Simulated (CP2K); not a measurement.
# C3H2O (SMILES C#CC=O) at PM3

What is the energy change on altering one bond length of C3H2O at PM3? 

The results are computed with CP2K 2026.2.

8 further runs of the same task are left out: 4 that didn't finish, 4 set aside as unsound or not needed.

**Experimental background.**

Propynal (HC≡C–CHO), free molecule: measured structure, rotational constants and dipole moment

Rotational spectroscopy gives the most precise data. A least-squares fit to Fourier-transform microwave and millimetre-wave lines of the main isotopologue in the gas phase, new lines being combined with literature ones, yields A = 68035.25798 ± 0.00032 MHz, B = 4826.223741 ± 0.000022 MHz and C = 4499.591856 ± 0.000023 MHz (S reduction, Iʳ representation) [2]. An earlier fit tabulated beside it differs by about 1 kHz in A and 0.1 kHz in B and C [2]. The constants belong to the ground vibrational state, and zero-point motion changes them by far more than these uncertainties, so constants computed from an equilibrium geometry need a vibrational correction before comparison.

Electron diffraction on the gas, analysed together with microwave data, gives the individual bond lengths and angles. A reference work lists these thermal-average (r_g) distances from a 1972 study: C≡C 1.211 ± 0.006 Å, C=O 1.214 ± 0.005 Å, C–C 1.4527 ± 0.0023 Å, acetylenic C–H 1.085 ± 0.007 Å and aldehyde C–H 1.130 ± 0.006 Å [1]. The C≡C and C=O lengths differ by less than their uncertainties, whereas the aldehyde C–H bond is clearly longer than the acetylenic one.

The angles from the same study refer to the zero-point average structure: C–C=O is 124.2 ± 0.2°, O=C–H 122.1 ± 0.8° and C≡C–C 178.6 ± 0.3° [1]. The chain is thus slightly bent, with the triple bond anti to C=O [1]. Because distances and angles are averaged differently, they do not form a single consistent geometry.

For the total electric dipole moment, a reference work gives 2.47 D [3], slightly above the usual value of about 2.4 D.

Sources

[1] a printed reference work, on gas-phase structures of small organic molecules
[2] "High Spectral Resolution Observations of Propynal (HCCCHO) towards TMC-1 from the GOTHAM Large Program on the Green Bank Telescope" (2024, arXiv:2409.16435)
[3] a printed reference work, on electric dipole moments of carbon-containing molecules

The runs below aren't set against these values.

### 1 The structure to begin with

C3H2O: 6 atoms, total charge 0, spin state singlet. As SMILES, `C#CC=O`. The shape is that of a PBE0-D4/def2-TZVP optimisation.

Bond lengths: C1–C2 1.201 Å, C2–C3 1.444 Å, C3–O4 1.202 Å, C1–H5 1.066 Å, C3–H6 1.106 Å. Angles: C1–C2–C3 177.5°, C2–C3–O4 123.9°, C2–C1–H5 178.9°, C2–C3–H6 114.4°, O4–C3–H6 121.7°.

### 2 A single-point energy at PM3

The input, molecule.pdb:

```
HETATM    1 C    MOL A   1      -0.362   1.068  -1.032  1.00  0.00           C
HETATM    2 C    MOL A   1      -0.096   0.206  -0.239  1.00  0.00           C
HETATM    3 C    MOL A   1       0.273  -0.795   0.734  1.00  0.00           C
HETATM    4 O    MOL A   1      -0.319  -1.830   0.889  1.00  0.00           O
HETATM    5 H    MOL A   1      -0.613   1.822  -1.742  1.00  0.00           H
HETATM    6 H    MOL A   1       1.160  -0.536   1.342  1.00  0.00           H
END
```

The input, calc.inp:

```
&GLOBAL
  PROJECT_NAME calc
  RUN_TYPE ENERGY
  PRINT_LEVEL MEDIUM
&END

&FORCE_EVAL
  METHOD QUICKSTEP
  &DFT
    CHARGE 0
    MULTIPLICITY 1
    &QS
      METHOD PM3
      EPS_DEFAULT 1.0E-10
      &SE
        &COULOMB
          CUTOFF [angstrom] 50
          RC_RANGE [angstrom] 0
        &END
        &EXCHANGE
          CUTOFF [angstrom] 50
          RC_RANGE [angstrom] 0
        &END
      &END
    &END
    &POISSON
      PERIODIC NONE
      POISSON_SOLVER ANALYTIC
    &END
    &SCF
      SCF_GUESS ATOMIC
      EPS_SCF 1.0E-07
      MAX_SCF 80
      &DIAGONALIZATION
        ALGORITHM STANDARD
      &END
      &MIXING
        METHOD DIRECT_P_MIXING
        ALPHA 0.4
      &END
    &END
    &PRINT
      &MOMENTS
        PERIODIC F
        REFERENCE COM
        MAX_MOMENT 1
      &END
      &MO ON
        ENERGIES T
        OCCUPATION_NUMBERS T
        NDIGITS 6
        &EACH
          QS_SCF 0
        &END
        ADD_LAST NUMERIC
      &END
      &HIRSHFELD OFF
      &END
    &END
  &END
  &SUBSYS
    &CELL
      ABC [angstrom] 17.8 19.7 19.1
      PERIODIC NONE
    &END
    &TOPOLOGY
      COORD_FILE_NAME molecule.pdb
      COORD_FILE_FORMAT PDB
      CONN_FILE_FORMAT OFF
      &CENTER_COORDINATES
      &END
    &END
  &END
&END
```

Started as:

```
$ OMP_NUM_THREADS=1 cp2k.psmp -i calc.inp -o calc.out
```

The log of the run:

```text
CP2K| version string:                                       CP2K version 2026.2
[...]
 GLOBAL| Method name                                                        CP2K
[...]
 GLOBAL| Run type                                                         ENERGY
[...]
                             - Atoms:                                          6
[...]
                             - Spherical basis functions:                     18
[...]
 Number of electrons:                                                         20
[...]
     1 P_Mix/Diag. 0.40E+00    0.0     0.89061370       -19.4328002167 -1.94E+01
[...]
    22 DIIS/Diag.  0.69E-07    0.0     0.00000009       -24.9062343046 -8.53E-14
  *** SCF run converged in    22 steps ***
  Core-core repulsion energy [eV]:                           1020.77191158811559
  Core Hamiltonian energy [eV]:                             -1068.80495043152564
  Two-electron integral energy [eV]:                        -1259.40012647927438
  Electronic energy [eV]:                                   -1698.50501367116294
  Total energy [eV]:                                         -677.73310208304736
  Atomic reference energy [eV]:                               678.51150829892492
  Heat of formation [kcal/mol]:                                17.95047519610571
[...]
 SE_DIPOLE| Moment [Debye]         -1.04789716      -2.32466753       0.59502856
 SE_DIPOLE| Derivative [a.u.]       0.00000000       0.00000000       0.00000000
 ENERGY| Total FORCE_EVAL ( QS ) energy [hartree]            -24.906234304572301
[...]
```

Wall time 0.26 s (1 thread of Arm Neoverse V1, shared host).

### 3 The distorted shape, same level

The input, molecule.pdb:

```
HETATM    1 C    MOL A   1       0.348   2.310  -1.218  1.00  0.00           C
HETATM    2 C    MOL A   1       0.614   1.448  -0.425  1.00  0.00           C
HETATM    3 C    MOL A   1       0.983   0.447   0.548  1.00  0.00           C
HETATM    4 O    MOL A   1      -0.319  -1.830   0.889  1.00  0.00           O
HETATM    5 H    MOL A   1       0.097   3.064  -1.927  1.00  0.00           H
HETATM    6 H    MOL A   1       1.870   0.706   1.156  1.00  0.00           H
END
```

The input, gas.inp:

```
&GLOBAL
    PROJECT gas
    RUN_TYPE ENERGY
    PRINT_LEVEL MEDIUM
&END

&FORCE_EVAL
    METHOD QS
    &DFT
        &QS
            METHOD PM3
            EPS_DEFAULT 1.0E-10
            &SE
                &COULOMB
                    CUTOFF [angstrom] 50
                    RC_RANGE [angstrom] 0
                &END
                &EXCHANGE
                    CUTOFF [angstrom] 50
                    RC_RANGE [angstrom] 0
                &END
            &END
        &END
        &POISSON
            PERIODIC NONE
            POISSON_SOLVER ANALYTIC
        &END
        &SCF
            SCF_GUESS ATOMIC
            EPS_SCF 1.0E-07
            MAX_SCF 40
            &OT
                MINIMIZER CG
                PRECONDITIONER FULL_SINGLE_INVERSE
            &END
            &OUTER_SCF
                EPS_SCF 1.0E-07
                MAX_SCF 10
            &END
        &END
        &PRINT
            &MOMENTS
                PERIODIC F
                REFERENCE COM
                MAX_MOMENT 1
            &END
            &MO_CUBES
                NLUMO 3
                NHOMO -1
                WRITE_CUBE F
            &END
            &HIRSHFELD OFF
            &END
        &END
    &END
    &SUBSYS
        &CELL
            ABC 18.2 20.9 19.1
            PERIODIC NONE
        &END
        &TOPOLOGY
            COORD_FILE_NAME molecule.pdb
            COORD_FILE_FORMAT PDB
            CONN_FILE_FORMAT OFF
            &CENTER_COORDINATES
            &END
        &END
    &END
&END
```

Started as:

```
$ OMP_NUM_THREADS=1 cp2k.psmp -i gas.inp -o gas.out
```

The log of the run:

```text
CP2K| version string:                                       CP2K version 2026.2
[...]
 GLOBAL| Method name                                                        CP2K
[...]
 GLOBAL| Run type                                                         ENERGY
[...]
                             - Atoms:                                          6
[...]
                             - Spherical basis functions:                     18
[...]
 Number of electrons:                                                         20
[...]
     1 OT CG       0.80E-01    0.0     0.40802153       -21.4623281894 -2.15E+01
[...]
    28 OT CG       0.18E+00    0.0     0.00000009       -24.5450102251 -7.60E-13
  *** SCF run converged in    28 steps ***
  Core-core repulsion energy [eV]:                            830.98908430860922
  Core Hamiltonian energy [eV]:                             -1039.45837103702343
  Two-electron integral energy [eV]:                         -918.86881653858063
  Electronic energy [eV]:                                   -1498.89277930631374
  Total energy [eV]:                                         -667.90369499770452
  Atomic reference energy [eV]:                               678.51150829892492
  Heat of formation [kcal/mol]:                               244.62200540600443
[...]
 SE_DIPOLE| Moment [Debye]         -1.15489395      -3.29377188       1.12944100
 SE_DIPOLE| Derivative [a.u.]       0.00000000       0.00000000       0.00000000
 *** WARNING in qs_scf_post_se.F:140 :: Printing of MO cube files not ***
 *** implemented for Semi-Empirical method.                           ***
 ENERGY| Total FORCE_EVAL ( QS ) energy [hartree]            -24.545010225078286
[...]
```

Run time: 0.91 s. Hardware: 1 thread of Arm Neoverse V1, shared host.

### 4 Outcome

At PM3:

```
                                                         quantity           value
                                        first shape: total energy    -24.90623 Eh
                                       first shape: dipole moment          2.62 D
                                         first shape: HOMO energy       -11.09 eV
                                   first shape: heat of formation   18.0 kcal/mol
                                    distorted shape: total energy    -24.54501 Eh
                                   distorted shape: dipole moment          3.67 D
                               distorted shape: heat of formation  244.6 kcal/mol
energy change with the C3–O4 bond stretched from 1.202 to 2.645 Å        9.829 eV
```

**Reading.** One bond (distorted shape) is far stretched, which a spin-restricted single reference describes badly. With the C3–O4 bond stretched from 1.202 to 2.645 Å the energy rises by 9.83 eV (948 kJ/mol). The first shape isn't relaxed at this level, so the change isn't measured from a minimum. A restricted reference can't describe the breaking bond well at this length.
